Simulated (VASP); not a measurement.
# TePb (Fm-3m) in VASP: further runs

TePb is run at these levels: PBE, PBEsol; tasks: single point.

Everything below comes from runs of VASP 6.6.1. Logs are shortened: lines on timing, memory, paths and dates and some standing lists are left out, and cuts for length are marked.

**What was measured.**

From a printed reference work, monograph, for a bulk crystal of TePb at 4.2 K: band gap 0.19 eV (direct).

The runs below are set against these values where they give the same quantity.

### Step 1. The cell of the first run

The structure is cubic, space group Fm-3m (No. 225). Conventional cell: a = 6.462 Å, b = 6.462 Å, c = 6.462 Å, α = 90.00°, β = 90.00°, γ = 90.00°. Within 4.3 Å of Pb (site symmetry m-3m) lie 6 Te at 3.23 Å. Within 4.3 Å of Te (site symmetry m-3m) lie 6 Pb at 3.23 Å.

### Step 2. Single point, PBE

Contents of INCAR:

```
SYSTEM = TePb
ALGO = Normal
EDIFF = 1E-7
ENCUT = 520
GGA = PE
ISIF = 2
ISMEAR = -1
LASPH = .True.
LCHARG = .True.
LELF = .True.
LREAL = .False.
LVHAR = .True.
LWAVE = .False.
NBANDS = 17
NELM = 60
PREC = Accurate
SIGMA = 0.02
```

Contents of KPOINTS:

```
k-points
0
Gamma
  6 6 6
  0 0 0
```

Contents of POSCAR:

```
TePb
1.0
    0.0000000000      3.2310000000      3.2310000000
    3.2310000000      0.0000000000      3.2310000000
    3.2310000000      3.2310000000      0.0000000000
Pb Te
1 1
Direct
    0.0000000000      0.0000000000      0.0000000000
    0.5000000000      0.5000000000      0.5000000000
```

Potentials or basis: VASP PAW PBE potentials, release 64 (Pb_d, Te).

Launch:

```
> cat potpaw_PBE.64/Pb_d/POTCAR potpaw_PBE.64/Te/POTCAR > POTCAR
> mpirun -np 1 vasp_std > vasp.out
```

OUTCAR:

```text
SYSTEM = TePb
   EDIFF = 1E-7
   ENCUT = 520
   GGA = PE
   ISIF = 2
   ISMEAR = -1
   LASPH = .True.
   LREAL = .False.
   NELM = 60
   PREC = Accurate

 ion  position               nearest neighbor table
   1  0.000  0.000  0.000-   2 3.23   2 3.23   2 3.23   2 3.23   2 3.23   2 3.23
   2  0.500  0.500  0.500-   1 3.23   1 3.23   1 3.23   1 3.23   1 3.23   1 3.23

  LATTYP: Found a face centered cubic cell.
 ALAT       =     6.4620000000

  Lattice vectors:

 A1 = (   0.0000000000,   3.2310000000,   3.2310000000)
 A2 = (   3.2310000000,   0.0000000000,   3.2310000000)
 A3 = (   3.2310000000,   3.2310000000,   0.0000000000)

Analysis of symmetry for initial positions (statically):
=====================================================================
 Subroutine PRICEL returns:
 Original cell was already a primitive cell.

 Routine SETGRP: Setting up the symmetry group for a
 face centered cubic supercell.

 Subroutine GETGRP returns: Found 48 space group operations
 (whereof 48 operations were pure point group operations)
 out of a pool of 48 trial point group operations.

The static configuration has the point symmetry O_h .

Analysis of symmetry for dynamics (positions and initial velocities):
=====================================================================
 Subroutine PRICEL returns:
 Original cell was already a primitive cell.

 Routine SETGRP: Setting up the symmetry group for a
 face centered cubic supercell.

 Subroutine GETGRP returns: Found 48 space group operations
 (whereof 48 operations were pure point group operations)
 out of a pool of 48 trial point group operations.

The dynamic configuration has the point symmetry O_h .

 Subroutine INISYM returns: Found 48 space group operations
 (whereof 48 operations are pure point group operations),
 and found     1 'primitive' translations

----------------------------------------------------------------------------------------

                                     Primitive cell

  volume of cell :      67.4592

  direct lattice vectors                    reciprocal lattice vectors
     0.000000000  3.231000000  3.231000000    -0.154750851  0.154750851  0.154750851
     3.231000000  0.000000000  3.231000000     0.154750851 -0.154750851  0.154750851
     3.231000000  3.231000000  0.000000000     0.154750851  0.154750851 -0.154750851

  length of vectors
     4.569324020  4.569324020  4.569324020     0.268036337  0.268036337  0.268036337

  position of ions in fractional coordinates (direct lattice)
     0.000000000  0.000000000  0.000000000
     0.500000000  0.500000000  0.500000000

  ion indices of the primitive-cell ions
   primitive index   ion index
                 1           1
                 2           2

----------------------------------------------------------------------------------------

 KPOINTS: k-points

Automatic generation of k-mesh.
 Grid dimensions read from file:
 generate k-points for:    6    6    6

 Generating k-lattice:

  Cartesian coordinates                     Fractional coordinates (reciprocal lattice)
    -0.025791809  0.025791809  0.025791809     0.166666667  0.000000000  0.000000000
     0.025791809 -0.025791809  0.025791809     0.000000000  0.166666667  0.000000000
     0.025791809  0.025791809 -0.025791809     0.000000000  0.000000000  0.166666667

  Length of vectors
     0.044672723  0.044672723  0.044672723

  Shift w.r.t. Gamma in fractional coordinates (k-lattice)
     0.000000000  0.000000000  0.000000000

 Subroutine IBZKPT returns following result:
 ===========================================

 Found     16 irreducible k-points:

 Following reciprocal coordinates:
            Coordinates               Weight
  0.000000  0.000000  0.000000      1.000000
  0.166667  0.000000  0.000000      8.000000
  0.333333  0.000000  0.000000      8.000000
  0.500000  0.000000  0.000000      4.000000
  0.166667  0.166667  0.000000      6.000000
  0.333333  0.166667  0.000000     24.000000
[... 8 lines left out ...]
 -0.333333  0.333333  0.166667     24.000000
 -0.333333  0.500000  0.166667     12.000000
   k-points           NKPTS =     16   k-points in BZ     NKDIM =     16   number of bands    NBANDS=     17
   number of dos      NEDOS =    301   number of ions     NIONS =      2
   total plane-waves  NPLWV =  46656
   dimension x,y,z NGX =    36 NGY =   36 NGZ =   36
   dimension x,y,z NGXF=    72 NGYF=   72 NGZF=   72
   ions per type =               1   1
   NGX,Y,Z   is equivalent  to a cutoff of  13.10, 13.10, 13.10 a.u.
   NGXF,Y,Z  is equivalent  to a cutoff of  26.20, 26.20, 26.20 a.u.
 SYSTEM =  TePb
   PREC   = accura    normal or accurate (medium, high low for compatibility)
   ISTART =      0    job   : 0-new  1-cont  2-samecut
   ICHARG =      2    charge: 1-file 2-atom 10-const
   ISPIN  =      1    spin polarized calculation?
   LNONCOLLINEAR =      F non collinear calculations
   LSORBIT =      F    spin-orbit coupling
   LASPH  =      T    aspherical Exc in radial PAW
   ENCUT  =  520.0 eV  38.22 Ry    6.18 a.u.   8.50  8.50  8.50*2*pi/ulx,y,z
   NELM   =     60;   NELMIN=  2; NELMDL= -5     # of ELM steps
   EDIFF  = 0.1E-06   stopping-criterion for ELM
   LREAL  =      F    real-space projection
   EDIFFG = 0.1E-05   stopping-criterion for IOM
   NSW    =      0    number of steps for IOM
   IBRION =     -1    ionic relax: 0-MD 1-quasi-New 2-CG
   NFREE  =      0    steps in history (QN), initial steepest desc. (CG)
   ISIF   =      2    stress and relaxation
   ISYM   =      2    0-nonsym 1-usesym 2-fastsym
   POTIM  = 0.5000    time-step for ionic-motion
   TEBEG  =    0.0;   TEEND  =   0.0 temperature during run
   PSTRESS=    0.0 pullay stress
   NELECT =      20.0000    total number of electrons
   NUPDOWN=      -1.0000    fix difference up-down
   EMIN   =  10.00;   EMAX   =-10.00  energy-range for DOS
   EFERMI =   0.00;   METHOD = LEGACY
   ISMEAR =    -1;   SIGMA  =   0.02  broadening in eV -4-tet -1-fermi 0-gaus
   EFERMI_NEDOS =   21; number of points for ismear=-14 and -15
   IALGO  =     38    algorithm
   IMIX   =      4    mixing-type and parameters
     AMIX     =   0.40;   BMIX     =  1.00
     AMIX_MAG =   1.60;   BMIX_MAG =  1.00
  volume/ion in A,a.u.               =      33.73       227.62
  Fermi-wavevector in a.u.,A,eV,Ry     =   1.091619  2.062861 16.213147  1.191633
  Thomas-Fermi vector in A             =   2.227868
   LORBIT       =      0    0 simple, 1 ext, 2 COOP (PROOUT), +10 PAW based schemes
   GGA     = PE    functional components
   LHFCALC =     F    Hartree Fock is set to
   AEXX    =    0.0000 exact exchange contribution
   IVDW    =     0    specifies the selected vdW correction
   LEPSILON=     F    determine dielectric tensor
   LRPA    =     F    only Hartree local field effects (RPA)
 non-spin polarized calculation
  energy-cutoff  :      520.00
  volume of cell :       67.46
 maximum number of plane-waves:      1853
 NGX is ok and might be reduce to    36
   NGX = 17   NGY = 17   NGZ = 17

 number of electron      20.0000003 magnetization

 Free energy of the ion-electron system (eV)
  ---------------------------------------------------
  ext. energy  EPLUGINS =         0.00000000
  ---------------------------------------------------
  free energy    TOTEN  =        -7.50208907 eV

  energy without entropy =       -7.50208907  energy(sigma->0) =       -7.50208907

 E-fermi :   5.9930     XC(G=0):  -9.3007

 val. band max:        5.6256900114   @ k =   0.5000   0.0000   0.0000
 cond. band min:       6.3604605007   @ k =   0.5000   0.0000   0.0000
 fundamental gap:      0.7347704893
 Fermi energy:         5.9930404604

 k-point     1 :       0.0000    0.0000    0.0000
  band No.  band energies     occupation
      1     -11.0986      2.00000
      2     -11.0986      2.00000
      3     -11.0894      2.00000
      4     -11.0894      2.00000
      5     -11.0894      2.00000
      6      -6.3939      2.00000
[... 9 lines left out ...]
     16      11.4205      0.00000
     17      12.9890      0.00000

 k-point     2 :       0.1667    0.0000    0.0000
  band No.  band energies     occupation
      1     -11.1019      2.00000
      2     -11.1019      2.00000
      3     -11.0887      2.00000
      4     -11.0855      2.00000
      5     -11.0855      2.00000
      6      -6.1574      2.00000
[... 9 lines left out ...]
     16      11.9275      0.00000
     17      14.6278      0.00000

 k-point     3 :       0.3333    0.0000    0.0000
  band No.  band energies     occupation
      1     -11.1097      2.00000
      2     -11.1097      2.00000
      3     -11.0876      2.00000
      4     -11.0766      2.00000
      5     -11.0766      2.00000
      6      -5.5117      2.00000
[... 9 lines left out ...]
     16      13.2852      0.00000
     17      16.6361      0.00000

 k-point     4 :       0.5000    0.0000    0.0000
  band No.  band energies     occupation
      1     -11.1136      2.00000
      2     -11.1136      2.00000
      3     -11.0871      2.00000
      4     -11.0720      2.00000
      5     -11.0720      2.00000
      6      -4.9584      2.00000
[... 9 lines left out ...]
     16      14.8658      0.00000
     17      14.8695      0.00000
[... 183 lines left out ...]
      1     -11.1318      2.00000
      2     -11.1005      2.00000
      3     -11.0892      2.00000
      4     -11.0740      2.00000
      5     -11.0706      2.00000
      6      -5.0434      2.00000
[... 9 lines left out ...]
     16      14.6865      0.00000
     17      15.1801      0.00000

 k-point    15 :      -0.3333    0.3333    0.1667
  band No.  band energies     occupation
      1     -11.1350      2.00000
      2     -11.1033      2.00000
      3     -11.0822      2.00000
      4     -11.0798      2.00000
      5     -11.0669      2.00000
      6      -4.6627      2.00000
[... 9 lines left out ...]
     16      15.8848      0.00000
     17      16.0674      0.00000

 k-point    16 :      -0.3333    0.5000    0.1667
  band No.  band energies     occupation
      1     -11.1479      2.00000
      2     -11.0962      2.00000
      3     -11.0908      2.00000
      4     -11.0728      2.00000
      5     -11.0634      2.00000
      6      -4.5965      2.00000
[... 9 lines left out ...]
     16      16.3400      0.00000
     17      17.1612      0.00000

------------------------ aborting loop because EDIFF is reached ----------------------------------------

  FORCE on cell =-STRESS in cart. coord.  units (eV):
  Direction    XX          YY          ZZ          XY          YZ          ZX
  --------------------------------------------------------------------------------------
  -------------------------------------------------------------------------------------
  Total        0.8843337      0.8843337      0.8843337     -0.0000000      0.0000000      0.0000000
  in kB       21.0032206     21.0032206     21.0032206     -0.0000000      0.0000000      0.0000000
  external PRESSURE =      21.0032206 kB  Pullay stress =       0.0000000 kB

 VOLUME and BASIS-vectors are now :
 -----------------------------------------------------------------------------
  energy-cutoff  :      520.00
  volume of cell :       67.46
      direct lattice vectors                 reciprocal lattice vectors
     0.000000000  3.231000000  3.231000000    -0.154750851  0.154750851  0.154750851
     3.231000000  0.000000000  3.231000000     0.154750851 -0.154750851  0.154750851
     3.231000000  3.231000000  0.000000000     0.154750851  0.154750851 -0.154750851

 POSITION                                       TOTAL-FORCE (eV/Angst)
 -----------------------------------------------------------------------------------
      0.00000      0.00000      0.00000         0.000000      0.000000     -0.000000
      3.23100      3.23100      3.23100        -0.000000      0.000000      0.000000
 -----------------------------------------------------------------------------------
    total drift:                               -0.000000      0.000000      0.000000

  FREE ENERGIE OF THE ION-ELECTRON SYSTEM (eV)
  ---------------------------------------------------
  free  energy   TOTEN  =        -7.5020890662 eV

  energy  without entropy=       -7.5020890659  energy(sigma->0) =       -7.50208907
```

Run time: 19 s. Hardware: 1 thread of AMD EPYC 7R13 (Zen 3), shared host; peak memory 0.17 GiB.

Results:

```yaml
Free_energy: -7.5021 eV
Pressure: 2.1 GPa
Band_gap_on_the_k_mesh: 0.73 eV
```

Levels at points of the mesh, in eV from the valence-band top:
| k point | band 6 | band 7 | band 8 | band 9 | band 10 | band 11 | band 12 | band 13 | band 14 | band 15 |
| --- | --- | --- | --- | --- | --- | --- | --- | --- | --- | --- |
| (0.00, 0.00, 0.00) | -12.02 | -5.60 | -1.35 | -1.35 | -1.35 | 4.08 | 4.08 | 4.08 | 5.79 | 5.79 |
| (0.50, 0.00, 0.00) | -10.58 | -8.59 | -0.89 | -0.89 | 0.00 | 0.73 | 1.27 | 1.27 | 8.39 | 9.24 |
| (0.50, 0.50, 0.00) | -10.34 | -7.29 | -4.50 | -2.80 | -2.80 | 3.29 | 5.47 | 5.47 | 6.71 | 10.10 |

Caveat: spin-orbit coupling is left out, which moves the levels of the heavy elements. A k mesh can miss the band edges.

(Part 1 of 2 ends here.)
